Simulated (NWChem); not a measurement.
**BH (SMILES [BH]) at TPSS/def2-TZVPPD**

Aim: the vertical singlet–triplet gap of BH at TPSS/def2-TZVPPD, from 2 runs. 

The calculation is run with NWChem 7.3.0.

2 further runs of the same task are left out: 2 set aside as unsound or not needed.

**Experimental background.**

The sharpest test is rotational. For ¹¹BH in its ground state, X¹Σ⁺ (v=0), the J=1–0 transition lies at 708309.211 MHz with hyperfine structure removed, uncertain by 9 kHz [5]. It was measured by millimetre-wave spectroscopy with fluorescence detection, in a supersonic beam made by photodissociating diborane in argon [5]. The frequency is close to 2B₀, not B₀ itself.

The same work gives ground-state ¹¹B constants: a quadrupole coupling eq₀Q of −6.43 ± 0.05 MHz and a nuclear spin-rotation constant of 0.410 ± 0.005 MHz [5]. Both test a calculation to about 1%.

Constants for the excited A¹Π (v=0) state come from fitting six components to the optical R(0) line [5] and are much coarser. The ¹¹B quadrupole couplings are eq₀Q = 30 ± 6 MHz and eq₂Q = −27 ± 6 MHz [5], good only for a rough comparison, and the sign and size of eq₂Q depend on the convention used to define it. The nuclear spin–electron orbital constants are 108 ± 11 MHz for ¹¹B and 36 ± 5 MHz for ¹H [5].

Reference works give a bond length of 1.232 Å [4] or 1.233 Å [6], and a harmonic frequency ωₑ of 2366.9 cm⁻¹ [4]. The latter compares directly with a computed harmonic frequency, not with an observed fundamental.

The compiled thermochemistry is looser. The standard enthalpy of formation of the gas is given as 443 ± 8 kJ/mol [1]; an older figure is 449.61 kJ/mol at 298 K [2, 3], with 446.4 kJ/mol at 0 K [3]. The older 298 K figure falls within the uncertainty of the first, so these values cannot separate methods that differ by a few kJ/mol.

The compiled bond enthalpy at 298 K is 79 ± 1 kcal/mol [7], and the atomization energy is 79.1 kcal/mol [8]. Both are old and appear low, since later work gives about 82 kcal/mol.

Zero-point motion, absent from a static calculation, lowers the dissociation energy by roughly 3 kcal/mol and the rotational frequency by roughly 2%.

Sources

[1] a printed reference work, on thermochemical and electrochemical data tables
[2] a printed reference work, on thermochemical data of aluminium and boron compounds
[3] a printed reference work, on gas-phase heats of formation of small molecules
[4] a printed reference work, on ab initio calculations of small molecule properties
[5] "Vibrational branching ratios and hyperfine structure of $^{11}$BH and its suitability for laser cooling" (2014, arXiv:1404.6174)
[6] a printed reference work, on bond force constants and lengths of diatomic molecules
[7] a printed reference work, on ionic radii and diatomic bond strengths tables
[8] a printed reference work, on bond energies and atomization of binary compounds

This is context; the session makes no direct comparison.

### 1 Starting point

BH has 2 atoms, charge 0, and is taken as a singlet. As SMILES, `[BH]`. Geometry: the measured bond length.

Bond lengths: B1–H2 1.232 Å.

### 2 Energy and forces at TPSS/def2-TZVPPD

The input, run.py:

```python
from ase import Atoms
from ase.calculators.nwchem import NWChem

system = Atoms(['B', 'H'], positions=[
    [0.000000, 0.000000, 0.000000],
    [0.000000, 0.000000, 1.232400],
])

calc = NWChem(
    label='struct',
    theory='dft',
    memory='2200 mb',
    basis='def2-TZVPPD',
    basispar='spherical bse',
    dft={'xc': 'xtpss03 ctpss03', 'mult': '1', 'grid': 'xfine', 'convergence': 'energy 1e-08', 'iterations': '100', 'mulliken': None},
)
system.calc = calc

forces = system.get_forces()
e = system.get_potential_energy()
print(f"E = {e:.6f} eV")
print("forces (eV/A):")
for s, f in zip(system.symbols, forces):
    print(f"{s:2s} {f[0]:10.5f} {f[1]:10.5f} {f[2]:10.5f}")
print("dipole (e A):", system.get_dipole_moment().round(4))
```

Started as:

```console
export ASE_NWCHEM_COMMAND="nwchem PREFIX.nwi > PREFIX.nwo"
python run.py
```

The log of the run:

```text
E = -688.507177 eV
forces (eV/A):
B     0.00000    0.00000   -0.08747
H    -0.00000   -0.00000    0.08747
dipole (e A): [-0.     -0.      0.3304]
```

The calculator wrote struct.nwi:

```
title "struct"

permanent_dir struct

scratch_dir struct

start struct

geometry units angstrom nocenter noautosym noautoz
  B  0.0000000000000000e+00 0.0000000000000000e+00 0.0000000000000000e+00
  H  0.0000000000000000e+00 0.0000000000000000e+00 1.2323999999999999e+00
end

memory 2200 mb

basis spherical bse noprint
   * library def2-TZVPPD
end

dft
  xc xtpss03 ctpss03
  mult 1
  grid xfine
  convergence energy 1e-08
  iterations 100
  mulliken
end

task dft gradient
```

struct.nwo:

```text
Northwest Computational Chemistry Package (NWChem) 7.3.0
             --------------------------------------------------------

           Job information
           ---------------

    nwchem branch   = 7.3.0
    use scalapack   = T
    input           = struct.nwi
    prefix          = struct.
    data base       = struct/struct.db
    status          = startup
    nproc           =        1

           Memory information
           ------------------

    heap     =     72089594 doubles =      550.0 Mbytes
    stack    =     72089599 doubles =      550.0 Mbytes
    global   =    144179200 doubles =     1100.0 Mbytes (distinct from heap & stack)
    total    =    288358393 doubles =     2200.0 Mbytes
    verify   = yes
    hardfail = no

           Directory information
           ---------------------

  0 permanent = struct
  0 scratch   = struct

[... 66 lines left out ...]
  convergence criterion.
[... 17 lines left out ...]
          Convergence on gradient requested:  5.00D-04
[... 21 lines left out ...]
          Convergence aids based upon iterative change in
[... 28 lines left out ...]
 1-e energy   =     -37.010140
[... 39 lines left out ...]
         Total DFT energy =      -25.302172284487
[... 2 lines left out ...]
    Exchange-Corr. energy =       -4.306701026283
[... 453 lines left out ...]
          Convergence on energy requested:  1.00D-08
[... 19 lines left out ...]
          Spatial weights used:  Erf1
[... 4 lines left out ...]
          total energy or number of iterations.
[... 18 lines left out ...]
                            NWChem DFT Gradient Module
                            --------------------------

                                      struct

  charge          =   0.00
  wavefunction    = closed shell

                         DFT ENERGY GRADIENTS

    atom               coordinates                        gradient
                 x          y          z           x          y          z
   1 B       0.000000   0.000000   0.000000   -0.000000  -0.000000   0.001701
   2 H       0.000000   0.000000   2.328898    0.000000   0.000000  -0.001701

                 ----------------------------------------
                 |  Time  |  1-e(secs)   |  2-e(secs)   |
                 ----------------------------------------
                 |  CPU   |       0.00   |       0.70   |
                 ----------------------------------------
                 |  WALL  |       0.00   |       0.70   |
                 ----------------------------------------

 Task  times  cpu:        7.6s     wall:        7.6s
 Total times  cpu:        7.7s     wall:        7.7s
```

Wall time 9.3 s (1 thread of Intel Xeon Platinum 8259CL at 2.50GHz (Skylake/Cascade Lake), shared host); peak memory 0.12 GiB.

### 3 The triplet: the energy at UTPSS/def2-TZVPPD

The input, bh.nw:

```
start bh
memory total 2200 mb

geometry units angstrom noautosym nocenter noautoz
  B     0.000000    0.000000    0.000000
  H     0.000000    0.000000    1.232400
end

basis spherical bse
  * library def2-TZVPPD
end

dft
  xc xtpss03 ctpss03
  mult 3
  grid xfine
  convergence energy 1e-08
  maxiter 100
  mulliken
  noprint "final vectors analysis"
end

task dft energy
```

Started as:

```console
nwchem bh.nw > bh.out
```

The log of the run:

```text
[...]
          Wavefunction type:  spin polarized.
          No. of atoms     :     2
          No. of electrons :     6
[...]
          Charge           :     0
          Spin multiplicity:     3
[...]
          AO basis - number of functions:    54
[...]
              XC Information
              --------------
                  TPSS metaGGA Exchange Functional  1.000
             TPSS03 metaGGA Correlation Functional  1.000
[...]
 d= 0,ls=0.0,diis     1    -25.2186688381 -2.74D+01  8.17D-03  4.48D-02     2.0
[...]
 d= 0,ls=0.0,diis     8    -25.2649090302 -1.24D-09  3.41D-07  1.56D-10    13.1
[...]
         Total DFT energy =      -25.264909030158
      One electron energy =      -37.220885776544
           Coulomb energy =       14.139613054637
    Exchange-Corr. energy =       -4.330574189620
 Nuclear repulsion energy =        2.146937881368
[...]
      Total Density - Mulliken Population Analysis
     ---------------------------------------------
    Atom       Charge   Shell Charges
 -----------   ------   -------------------------------------------------------
    1 B    5     5.05   0.92  1.06  0.57  0.68  0.10  0.01  0.70  0.73  0.26  0.01  0.01  0.00  0.00
    2 H    1     0.95   0.24  0.52  0.16  0.00  0.02  0.01  0.00
[...]
      <S2> =      2.0017 (Exact =     2.0000)
[...]
```

Wall time 14 s (1 thread of Intel Xeon Platinum 8259CL at 2.50GHz (Skylake/Cascade Lake), shared host); peak memory 0.11 GiB.

### 4 Results

Level: TPSS/def2-TZVPPD.

| quantity | value |
| --- | --- |
| singlet: total energy | -25.30217 Eh |
| singlet: dipole moment | 1.59 D |
| singlet: HOMO energy | -5.69 eV |
| singlet: LUMO energy | -3.15 eV |
| singlet: HOMO–LUMO gap | 2.54 eV |
| singlet: largest force on an atom | 0.087 eV/Å |
| triplet: total energy | -25.26491 Eh |
| triplet: dipole moment | 0.21 D |
| triplet: ⟨S²⟩ | 2.002 |
| vertical energy of the triplet above the singlet | 1.014 eV |

At this shape the triplet lies 1.01 eV (98 kJ/mol) above the singlet.
